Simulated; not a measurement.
**CrRu and its elements: formation energy from the elements, by script**

Is CrRu stable against its elements? A script is to give a formation energy from the elements; the system is CrRu and its elements.

Program: an electronic-structure code, driven from Python. Level of theory: DFT PBEsol, plane waves, PAW. These are calculated values, not measurements.

**Experimental background.**

From a printed reference work, textbook, for a bulk crystal of Cr at 298 K: lattice constant a 2.884 Å.

The results are compared with them further down.

## Step 1: Starting point

CrRu P-6m2: The structure is hexagonal, space group P-6m2 (No. 187). Conventional cell: a = 2.664 Å, b = 2.664 Å, c = 4.218 Å, α = 90.00°, β = 90.00°, γ = 120.00°. Around Cr (site symmetry -6m2) lie 6 Ru at 2.61 Å and 6 Cr at 2.66 Å. Ru (site symmetry -6m2) has 6 Cr at 2.61 Å and 6 Ru at 2.66 Å as nearest neighbours.

Cr Im-3m: The structure is cubic, space group Im-3m (No. 229). Conventional cell: a = 2.884 Å, b = 2.884 Å, c = 2.884 Å, α = 90.00°, β = 90.00°, γ = 90.00°. Cr (site symmetry m-3m) has 8 Cr at 2.50 Å as nearest neighbours.

Ru P6_3/mmc: The structure is hexagonal, space group P6_3/mmc (No. 194). Conventional cell: a = 2.706 Å, b = 2.706 Å, c = 4.282 Å, α = 90.00°, β = 90.00°, γ = 120.00°. Around Ru (site symmetry -6m2) lie 12 Ru at 2.65 to 2.71 Å.

The script holds or builds the structure itself.

## Step 2: The script

File formation_crru.py:

```python
# -*- coding: utf-8 -*-
"""Formation energy of CrRu from the elements, after relaxing cells and atoms."""

from collections import Counter
import warnings

import dft as az
import numpy as np

PHASES = {
    "CrRu": (
        [[2.663748, 0.0, 0.0], [-1.331874, 2.306873, 0.0], [0.0, 0.0, 4.218014]],
        [
            ("Cr", [2 / 3, 1 / 3, 0.0]),
            ("Ru", [1 / 3, 2 / 3, 0.5]),
        ],
    ),
    "Cr": (
        [[-1.44195, 1.44195, 1.44195], [1.44195, -1.44195, 1.44195], [1.44195, 1.44195, -1.44195]],
        [
            ("Cr", [0.0, 0.0, 0.0]),
        ],
    ),
    "Ru": (
        [[2.7058, 0.0, 0.0], [-1.3529, 2.343292, 0.0], [0.0, 0.0, 4.2819]],
        [
            ("Ru", [1 / 3, 2 / 3, 0.25]),
            ("Ru", [2 / 3, 1 / 3, 0.75]),
        ],
    ),
}
MOMENTS = {"Cr": 3.0}  # parallel starting moments in muB


def build(vectors, sites):
    crystal = az.Crystal(lattice=az.Lattice.of(vectors))
    for symbol, position in sites:
        crystal = crystal.atom(symbol, position)
    return crystal

POLARISED = {"CrRu", "Cr"}


def ground_state(name, crystal):
    calc = (
        crystal.calculation()
        .basis(17 * az.Ha)
        .functional(az.Functional.PBESOL)
        .kpoints(spacing=0.27)
        .occupations("fermi_dirac", width=0.05)
        .stress()
    )
    if name in POLARISED:
        calc = calc.spin("collinear")
    calc = calc.relax(force_tolerance=0.01, max_steps=60, cell=True)
    return calc.run(threads=1, pin="off")


def counts(outcome):
    return Counter(site.symbol for site in outcome.lattice.sites)

def formation_energy(outcome, mu):
    n = counts(outcome)
    return (outcome.report["energy_sigma0_ev"] - sum(k * mu[element] for element, k in n.items())) / sum(n.values())


def volume_per_atom(outcome):
    return abs(np.linalg.det(outcome.lattice.cell_ang)) / len(outcome.lattice.sites)

warnings.simplefilter("ignore", az.DeckWarning)

phases = {name: build(*cell) for name, cell in PHASES.items()}
for name in ["CrRu", "Cr"]:
    phases[name] = phases[name].moments({e: m for e, m in MOMENTS.items() if e in phases[name].species()})

done = {name: ground_state(name, crystal) for name, crystal in phases.items()}

# energy of one atom in its reference phase
references = {"Cr": "Cr", "Ru": "Ru"}
mu = {element: done[name].report["energy_sigma0_ev"] / len(done[name].lattice.sites) for element, name in references.items()}

target = done["CrRu"]
heat = formation_energy(target, mu)
for element, value in mu.items():
    print(f"mu({element}) = {value:.4f} eV from {references[element]}, {volume_per_atom(done[references[element]]):.2f} A^3/atom")
print(f"formation energy of CrRu: {heat:.4f} eV/atom = {96.4853 * heat:.1f} kJ/mol of atoms")
```

## Step 3: The calls as engine input

The engine receives this input (first run):

```yaml
crystal:
  lattice:
    - [2.663748, 0.0, 0.0]
    - [-1.331874, 2.306873, 0.0]
    - [0.0, 0.0, 4.218014]
  atoms:
    - { symbol: Cr, position: [0.6666666666666666, 0.3333333333333333, 0.0] }
    - { symbol: Ru, position: [0.3333333333333333, 0.6666666666666666, 0.5] }
basis:
  ecutwfc: 462.593566181796
kpoints:
  mp_grid:
    kspacing: 0.27
hamiltonian:
  xc: pbesol
magnetization:
  spin_polarized: true
  per_species:
    Cr: 3.0
scf:
  occupations:
    method: fermi_dirac
    width: 0.05
relax:
  f_tol: 0.01
  max_steps: 60
  cell: {}
output:
  stress: true
```

## Step 4: Launch

Launch:

```console
python formation_crru.py
```

The log of the run:

```text
RunWarning: the starting moments were not kept: the SCF closed with an absolute magnetisation of 6.3e-6 μB, where they sum to 3 μB in size (1 site). That is at most 0.1 of that sum. Measured as dr2_m measures the in/out step, that magnetisation stands 2.5e-11 [...]
mu(Cr) = -3349.1985 eV from Cr, 11.13 A^3/atom
mu(Ru) = -5816.4956 eV from Ru, 13.33 A^3/atom
formation energy of CrRu: 0.1344 eV/atom = 13.0 kJ/mol of atoms
```

(Warnings from the package without file and line, shortened, repeats left out.)

It took 88 s on 1 thread of Arm Neoverse V1, shared host; peak memory 0.48 GiB.

## Step 5: Inputs of later runs

The engine's inputs for the other runs:

Run 2, against run 1:

```diff
@@ -3,3 +3,3 @@
-    - [2.663748, 0.0, 0.0]
-    - [-1.331874, 2.306873, 0.0]
-    - [0.0, 0.0, 4.218014]
+    - [-1.44195, 1.44195, 1.44195]
+    - [1.44195, -1.44195, 1.44195]
+    - [1.44195, 1.44195, -1.44195]
@@ -7,2 +7 @@
-    - { symbol: Cr, position: [0.6666666666666666, 0.3333333333333333, 0.0] }
-    - { symbol: Ru, position: [0.3333333333333333, 0.6666666666666666, 0.5] }
+    - { symbol: Cr, position: [0.0, 0.0, 0.0] }
```

Run 3, against run 1:

```diff
@@ -3,3 +3,3 @@
-    - [2.663748, 0.0, 0.0]
-    - [-1.331874, 2.306873, 0.0]
-    - [0.0, 0.0, 4.218014]
+    - [2.7058, 0.0, 0.0]
+    - [-1.3529, 2.343292, 0.0]
+    - [0.0, 0.0, 4.2819]
@@ -7,2 +7,2 @@
-    - { symbol: Cr, position: [0.6666666666666666, 0.3333333333333333, 0.0] }
-    - { symbol: Ru, position: [0.3333333333333333, 0.6666666666666666, 0.5] }
+    - { symbol: Ru, position: [0.3333333333333333, 0.6666666666666666, 0.25] }
+    - { symbol: Ru, position: [0.6666666666666666, 0.3333333333333333, 0.75] }
@@ -16,4 +15,0 @@
-magnetization:
-  spin_polarized: true
-  per_species:
-    Cr: 3.0
```

## Step 6: Run by run

The 3 runs, in the order started:

```
run          system  space group at the end  spin polarised  energy (eV/atom)  from the elements (meV/atom)  final volume (Å³/atom)  pressure (GPa)  SCF cycles in all  CPU time (s)
  1  CrRu (2 atoms)                   P-6m2             yes        -4582.7127                         134.4                   12.45            0.01                 75            68
  2     Cr (1 atom)                   Im-3m             yes        -3349.1985                           0.0                   11.13            0.02                 40           9.3
  3    Ru (2 atoms)                P6_3/mmc         not set        -5816.4956                           0.0                   13.33            0.00                 38           9.6
```

Energies are extrapolated to zero smearing width, as in the script. Totals carry meaning only in balanced differences at one level of theory.

## Step 7: How the relaxation of run 1 went

The steps of the relaxation:

| step | E - E(step 1) (eV/cell) | largest force component (eV/Å) | pressure (GPa) | volume (Å³) |
| --- | --- | --- | --- | --- |
| 1 | 0.0000 | 0.0000 | -11.12 | 25.92 |
| 2 | -0.0306 | 0.0000 | 5.55 | 24.46 |
| 3 | -0.0381 | 0.0000 | -0.35 | 24.93 |
| 4 | -0.0381 | 0.0000 | -0.02 | 24.90 |
| 5 | -0.0382 | 0.0000 | 0.00 | 24.90 |
| 6 | -0.0377 | 0.0000 | 0.01 | 24.90 |

Step 1 is the start. Step 6 repeats the geometry before it on a plane-wave basis chosen anew for that cell, so its energy need not be comparable with the rows above.

|  | before | after | change |
| --- | --- | --- | --- |
| a (Å) | 2.664 | 2.635 | -1.1 % |
| b (Å) | 2.664 | 2.635 | -1.1 % |
| c (Å) | 4.218 | 4.142 | -1.8 % |
| volume (Å³/atom) | 12.96 | 12.45 | -3.9 % |
| shortest distance (Å) | 2.610 | 2.570 | -1.6 % |
| space group (0.01 Å) | P-6m2 | P-6m2 | same |

The run keeps the 12 symmetry operations of the start, so it could not have lowered the symmetry.

## Step 8: The relaxation of run 2, step by step

Step by step:

| step | E - E(step 1) (eV/cell) | largest force component (eV/Å) | pressure (GPa) | volume (Å³) |
| --- | --- | --- | --- | --- |
| 1 | 0.0000 | 0.0000 | -17.96 | 11.99 |
| 2 | -0.0515 | 0.0000 | -2.36 | 11.22 |
| 3 | -0.0522 | 0.0000 | 0.32 | 11.11 |
| 4 | -0.0522 | 0.0000 | 0.00 | 11.13 |
| 5 | -0.0518 | 0.0000 | 0.02 | 11.13 |

Step 1 is the start. Step 5 repeats the geometry before it on a plane-wave basis chosen anew for that cell, so its energy need not be comparable with the rows above.

Lengths and angles in the start's conventional setting:

|  | before | after | change |
| --- | --- | --- | --- |
| a (Å) | 2.884 | 2.813 | -2.5 % |
| b (Å) | 2.884 | 2.813 | -2.5 % |
| c (Å) | 2.884 | 2.813 | -2.5 % |
| volume (Å³/atom) | 11.99 | 11.13 | -7.2 % |
| shortest distance (Å) | 2.498 | 2.436 | -2.5 % |
| space group (0.01 Å) | Im-3m | Im-3m | same |

Forces and stress were held to the start's 48 operations: a distortion of lower symmetry was not tested.

## Step 9: What came out

| quantity | value |
| --- | --- |
| formation energy | 0.1344 eV/atom |
| runs compared | 3 |
| energy of CrRu (run 1) from the elements | 134 meV/atom |

The formation energy is positive: at this level it would fall apart into its elements. The formation energy is +0.134 eV an atom (+13.0 kJ per mole of atoms), so CrRu lies above the reference phases. In run 1, the volume shrank by 3.9 % over 4 moves, and the space group stayed P-6m2. Against the measured lattice constant a of Cr, 2.884 Å (298 K; a printed reference work, textbook), the calculated 2.813 Å is off by -2.5 %. That is the cell relaxed with PBEsol, without thermal expansion or zero-point motion. In run 2, the volume shrank by 7.2 % over 3 moves, and the space group stayed Im-3m. What to keep in mind:
- The SCF didn't keep the moments it started from (some shrank, vanished or turned); what is printed is the state reached.
- For the metals among these cells the mesh is coarse, so their volumes and pressures are rough.
- The compound is the structure given, not necessarily its lowest; energies are at zero temperature, with no correction for gases. A semilocal functional's error on such energies is often 0.05 to 0.1 eV an atom, and 0.1 to 0.3 eV against gases such as O2 or F2. The starting moments were not kept in at least one run, so it stands on a weaker or other magnetic state than the one typed.
